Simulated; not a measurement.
**HfC: lattice vibrations and screening**

The task, for HfC: compute the phonons at Γ and, if it has a gap, its response to an electric field.

Program: an electronic-structure code. Level of theory: DFT PBE, scalar-relativistic, plane waves, PAW. These are calculated values, not measurements.

2 further runs of the same task are left out: 2 set aside as unsound or not needed.

**What is known from experiment.**

Hafnium carbide has the rock-salt structure ($Fm\bar{3}m$), with carbon in the octahedral holes of a face-centred cubic hafnium lattice and strong Hf–C bonds of mixed covalent, ionic and metallic character. The phase tolerates many carbon vacancies and its properties shift with carbon content, so the compiled values below are not fine tests of a calculation on stoichiometric HfC.

Reference works give the cubic cell edge as $4.638$ Å [7] and $4.64$ Å [9]; a third prints $4.641$ under the unit kX [8], though the number fits ångströms. At room temperature, zero-point motion and thermal expansion together enlarge the cell by roughly 0.1–0.2% over a static lattice, which is more than these values differ among themselves. The compiled X-ray density is $12.67$ g/cm³ [12], and a handbook gives $12.7$ g/cm³ [11]. An older handbook figure of $12.2$ g/cm³ [10] is too low for the ideal crystal with this cell.

The stiffness of the Hf–C network shows in the elastic modulus, measured by nanoindentation on a hot-pressed polycrystal at room temperature as $428 \pm 32$ GPa [1]. Compiled moduli are $433$ GPa [3] and $464$ GPa [2], the latter for hard-coating material, with a Poisson ratio of $0.18$ [2]. The first lies within the measured uncertainty and the second just above it.

Compiled mean linear expansion coefficients are $6.59 \times 10^{-6}$ K⁻¹ over 0–1200 °C [13] and $6.6 \times 10^{-6}$ K⁻¹ over 20–1500 °C [14]. An older value of $5.60 \times 10^{-6}$ K⁻¹ over 20–1000 °C [9] is low beside later measurements.

For the enthalpy of formation from the elements, compilations give $-230.1$ kJ/mol [4], $-251.04$ kJ/mol at 298 K [6] and $-60.1$ kcal/mol at 298.15 K [5]. The last two nearly coincide once converted, but both may be too negative.

In X-ray photoemission from an oxygen-deficient hafnium oxide film annealed in vacuum, a C 1s component at $282$ eV is attributed to Hf–C bonds, supported by new Hf 4f doublets [15]. It belongs to a carbide surface layer, not to bulk HfC.

Sources

[1] "High-entropy high-hardness metal carbides discovered by entropy descriptors" (2018, arXiv:1811.07730)
[2] a printed reference work, on hard coating materials and their mechanical thermal properties
[3] a printed reference work, on properties of hard compounds for cemented carbide tools
[4] a printed reference work, on thermochemical data of elements and inorganic compounds
[5] a printed reference work, on standard thermochemical properties of inorganic compounds
[6] a printed reference work, on heats of formation of ceramic compounds
[7] a printed reference work, on crystal data of ultrahigh-temperature ceramics and nitrides
[8] a printed reference work, on carbide, nitride and boride phases in superalloys
[9] a printed reference work, on properties of boride, silicide and carbide ceramics
[10] a printed reference work, on composition and properties of non-oxide ceramics
[11] a printed reference work, on thermal and electrical properties of inorganic compounds
[12] a printed reference work, on densities of metal borides and carbides
[13] a printed reference work, on physical properties of refractory transition metal compounds
[14] a printed reference work, on ultra-high temperature boride and carbide ceramics properties
[15] "Hafnium carbide formation in oxygen deficient hafnium oxide thin films" (2016, arXiv:1606.08227)

This is context; the session makes no direct comparison.

### Step 1. Starting point

It takes space group Fm-3m (No. 225, cubic). Conventional cell: a = 4.651 Å, b = 4.651 Å, c = 4.651 Å, α = 90.00°, β = 90.00°, γ = 90.00°. Around Hf (site symmetry m-3m) lie 6 C at 2.33 Å. Around C (site symmetry m-3m) lie 6 Hf at 2.33 Å.

As a file:

```cif
data_structure
_symmetry_space_group_name_H-M 'P 1'
_symmetry_Int_Tables_number 1
_cell_length_a 3.2891
_cell_length_b 3.2891
_cell_length_c 3.2891
_cell_angle_alpha 60.000
_cell_angle_beta 60.000
_cell_angle_gamma 60.000
_cell_volume 25.16
loop_
_atom_site_label
_atom_site_type_symbol
_atom_site_fract_x
_atom_site_fract_y
_atom_site_fract_z
_atom_site_occupancy
Hf1 Hf 0.50000 0.50000 0.50000 1
C1 C 0.00000 0.00000 0.00000 1
```

It is the result of an earlier relaxation at this level (volume 12.58 Å³/atom; gap on the mesh: none (metal)).

### Step 2. Phonons at the zone centre

File input.yaml:

```yaml
crystal:
  lattice:
    - [0.0, 2.3257467155, 2.3257467155]
    - [2.3257467155, 0.0, 2.3257467155]
    - [2.3257467155, 2.3257467155, 0.0]
  atoms:
    - { symbol: Hf, position: [0.5, 0.5, 0.5] }
    - { symbol: C, position: [0.0, 0.0, 0.0] }
basis:
  ecutwfc: 420
kpoints:
  mp_grid: { grid: [16, 16, 16] }
hamiltonian:
  xc: pbe
scf:
  occupations: { method: fermi_dirac, width: 0.15 }
output:
  eigenvalues: true
phonons:
  method: dfpt
  eigenvectors: true
```

Run with:

```
$ dft run input.yaml --threads 1 --pin off --max-ram 2560MiB --backend cpu --events-out ev --progress --plain --runs-dir out
```

What it wrote:

```text
Warning: RAYON_NUM_THREADS=1 ignored (pool sized by the plan → 1); use --threads N
Engine: dft, x86_64-unknown-linux-gnu
Pseudopotentials: kind: paw
Pseudopotential: Hf, paw, valence charge 26, recommended cutoff 420 eV (normal), Hf.paw
Pseudopotential: C, paw, valence charge 4, recommended cutoff 420 eV (normal), C.paw
Functional definition: PBE
  parameter kappa = 0.804
  parameter beta = 0.06672455060314922
  exchange = pbe_x(kappa = kappa, mu = beta*pi^2/3)
  correlation = pbe_c(beta = beta)
Crystal: 2 atoms, lattice volume = 25.160 Å³
Basis set: ecut = 420 eV, 531 PW (Γ), exchange–correlation on 48×48×48 points (8 copies of the dense FFT grid, shifted against one another)
Bands: 19, of which v1, the nominal top of the filled ones, is band 15 counted from 1 (14 counted from 0)
Symmetry: 48 space group operations
k-points: 349 of 4096 (irreducible under 8 space group operations, time reversal used)
Non-local potential: Hf, projectors of the file, l = 0: 3, l = 1: 2, l = 2: 2, l = 3: 3
Non-local potential: C, projectors of the file, l = 0: 2, l = 1: 2, l = 2: 1
PAW form: soft (Blöchl's): semilocal exchange-correlation on the pseudo side does not see the compensation charge
PAW one-centre angular grid: Hf, 590 points (default); XC on 64 Gauss nodes
PAW one-centre angular grid: C, 110 points (default); XC on 64 Gauss nodes
Initial density: superposition of atomic densities (neutral atoms: chi_scale 0, normalization atom), corrected by the library's trained network
Initial wavefunctions: pseudopotential atomic-orbital guess
Functional: x = pbe(κ = 0.804, μ = 0.2195149727645171), c = pbe(β = 0.06672455060314922)
SCF iter   1: F=—  HF=-15974.152726 eV  |F-HF|=—  |Δ(HF+E_count)|=         —  Δρ=1.46e-3  dr2=5.04e-4  ethr=1.77e-3  ⟨swp⟩=4.7  Hψ=26769  notcnv=0
preconditioner: auto → Kerker (q_TF=auto, 2.809 Å⁻¹)  [metal: Δε(μ)=0.013 eV  Ē_g=18.150 eV  σ=0.150 eV  W_gap=0.02  n_scr=14 (ndim 8)  ℏωp=39.2 eV  f_vac=0.000  D(μ)=0.30/eV (n_scr^D=0)]
SCF iter   2: F=—  HF=-15974.152539 eV  |F-HF|=—  |Δ(HF+E_count)|=   1.87e-4  Δρ=7.12e-4  dr2=7.05e-5  ethr=1.68e-6  ⟨swp⟩=2.2  Hψ=14105  notcnv=0
SCF iter   3: F=—  HF=-15974.152560 eV  |F-HF|=—  |Δ(HF+E_count)|=   2.04e-5  Δρ=3.18e-4  dr2=9.59e-6  ethr=2.35e-7  ⟨swp⟩=2.0  Hψ=11615  notcnv=0
SCF iter   4: F=—  HF=-15974.152555 eV  |F-HF|=—  |Δ(HF+E_count)|=   4.22e-6  Δρ=1.66e-4  dr2=3.10e-6  ethr=3.20e-8  ⟨swp⟩=3.0  Hψ=14138  notcnv=0
SCF iter   5: F=—  HF=-15974.152557 eV  |F-HF|=—  |Δ(HF+E_count)|=   1.99e-6  Δρ=3.57e-5  dr2=1.93e-7  ethr=1.03e-8  ⟨swp⟩=2.2  Hψ=11811  notcnv=0
SCF iter   6: F=—  HF=-15974.152557 eV  |F-HF|=—  |Δ(HF+E_count)|=   5.92e-9  Δρ=4.84e-6  dr2=6.54e-9  ethr=6.44e-10  ⟨swp⟩=2.3  Hψ=12181  notcnv=0
SCF iter   7: F=—  HF=-15974.152557 eV  |F-HF|=—  |Δ(HF+E_count)|=   1.56e-9  Δρ=2.19e-6  dr2=1.10e-9  ethr=2.18e-11  ⟨swp⟩=2.1  Hψ=12071  notcnv=0
SCF iter   8: F=—  HF=-15974.152557 eV  |F-HF|=—  |Δ(HF+E_count)|=   1.19e-9  Δρ=4.73e-7  dr2=3.83e-11  ethr=3.66e-12  ⟨swp⟩=2.1  Hψ=12026  notcnv=0
SCF iter   9: F=-15974.152557 eV  HF=-15974.152557 eV  |F-HF|=0.00e0  |Δ(HF+E_count)|=  6.55e-11  Δρ=9.21e-8  dr2=7.91e-13  ethr=1.00e-12  ⟨swp⟩=6.7  Hψ=35099  notcnv=0
SCF 1 converged in 9 iterations: F = -15974.152557 eV  dr2 = 7.91e-13
DFPT response loops at Γ: preconditioner auto → Kerker (q_TF=auto, 2.809 Å⁻¹) (partly filled bands, converged f_vac=0.000); β = 1.00, the filter's whole step (`scf.mixing.beta` (0.50) is not read by the response loops under this deck's `scf.mixing.preconditioner`; to damp them name `kerker` or `kerker_dos`, under which they read `scf.mixing.beta`, and type it under 1.00, their step now; both keys bind the ground state too); Broyden in place of MSR1
SCF converged after 9 iterations
Free energy (F): -15974.152557 eV
Harris-Foulkes:  -15974.152557 eV  (|F-HF|=0.00e0)
Internal energy: -15974.129958 eV  (E = F + TS)
E sigma→0 (E₀):  -15974.141258 eV
Entropy (-TS):   -0.022600 eV (-11.300 meV/atom)
Fermi energy:    20.112223 eV
--- Per-component energies (eV) ---
  E_band       = 111.045401
  E_kinetic    = 511.335511
  E_local      = -4989.635003  (includes V_loc(G=0)·N_el)
  E_nonlocal   = -1216.958782
  E_hartree    = 2358.491115
  E_xc         = -348.929853
  E_vxc        = -326.965507  (∫ρ·V_xc dr)
  E_paw        = -7026.682386  (= ΣΔE_a)
  E_vpaw       = 1416.286961  (= ΣTr[D̂ρ^β])
  E_aug_tail   = 0.000006  (compensation charges beyond the density's cutoff)
  E_ewald      = -5261.750565
  E_smearing   = -0.022600  (= −TS)
  E_closure    = 0.000000  (closes the sum)
  Σ components = -15974.152557   (vs F -15974.152557, Δ=0.00e0)
--- Band table (eV; the first three rows and the last of 349) ---
  k-point 0: bands = ["-41.0232", "-9.4783", "-9.4783", "-9.4783", "7.7797", "9.0139", "9.0222", "9.0222", "9.0222", "9.1028", "9.1028", "9.1028", "21.1456", "21.1456", "21.1456", "21.4700", "21.4700", "21.4700", "23.4673"]
  k-point 1: bands = ["-41.0217", "-9.5057", "-9.4809", "-9.4809", "7.8750", "9.0153", "9.0245", "9.0245", "9.0245", "9.1007", "9.1007", "9.1029", "20.3788", "20.6190", "20.6190", "21.6972", "21.6972", "21.9894", "23.9678"]
  k-point 2: bands = ["-41.0174", "-9.5830", "-9.4884", "-9.4884", "8.1489", "9.0194", "9.0311", "9.0311", "9.0358", "9.0947", "9.0947", "9.1032", "19.3189", "19.8106", "19.8106", "22.0336", "22.0336", "22.4148", "25.0340"]
  k-point 348: bands = ["-40.9696", "-9.8920", "-9.8920", "-9.7222", "9.0038", "9.0460", "9.0513", "9.0513", "9.0719", "9.0779", "9.0779", "10.4930", "17.1198", "17.3744", "17.3744", "23.7643", "23.7643", "26.8212", "27.1475"]
--- Phonons (Γ-DFPT): 2 representative perturbations + reference, on 349 of 4096 k-points (Σ response iterations 7) ---
  k mesh reduced under 8 symmetry operations, with k and −k counted as one. Each operation leaves every solved perturbation unchanged. A smaller set is not used because it would not reduce the number of displacements times k-points to solve
  ASR residual: 2.359e-4 → 0.000e0 eV/Å²; symmetrization residual: 3.570e-7 eV/Å²
  ASR residual per site (eV/Å²): 2.36e-4 5.60e-5
  Γ frequencies (cm⁻¹): 0.00 0.00 0.00 430.92 430.92 430.92
  non-analytic LO–TO correction: not included (Born effective charges unavailable; polar crystals: no LO–TO splitting at Γ)
```

Run time: 41 s. Hardware: 1 thread of Intel Xeon Platinum 8488C (Sapphire Rapids), shared host; peak memory 0.92 GiB.

Optical levels at the zone centre, without the three acoustic modes (i: imaginary):

```csv
cm⁻¹,THz,modes
431,12.92,3
```

Displacements in the lowest optical mode (431 cm⁻¹), eigenvector over the root of the mass, scaled so that the longest move is 1. It is one member of a degenerate level, so its direction within the level is arbitrary.

```csv
atom,x,y,z
Hf1,0.07,0.00,0.00
C2,-1.00,-0.06,-0.06
```

### Step 3. Results

```
          quantity     value
optical modes at Γ  431 cm⁻¹
```

**Reading.** No zone-centre mode is imaginary. That tests stability at Γ alone. Spin-orbit coupling is left out for Hf. For a metal these values are sensitive to the k mesh.
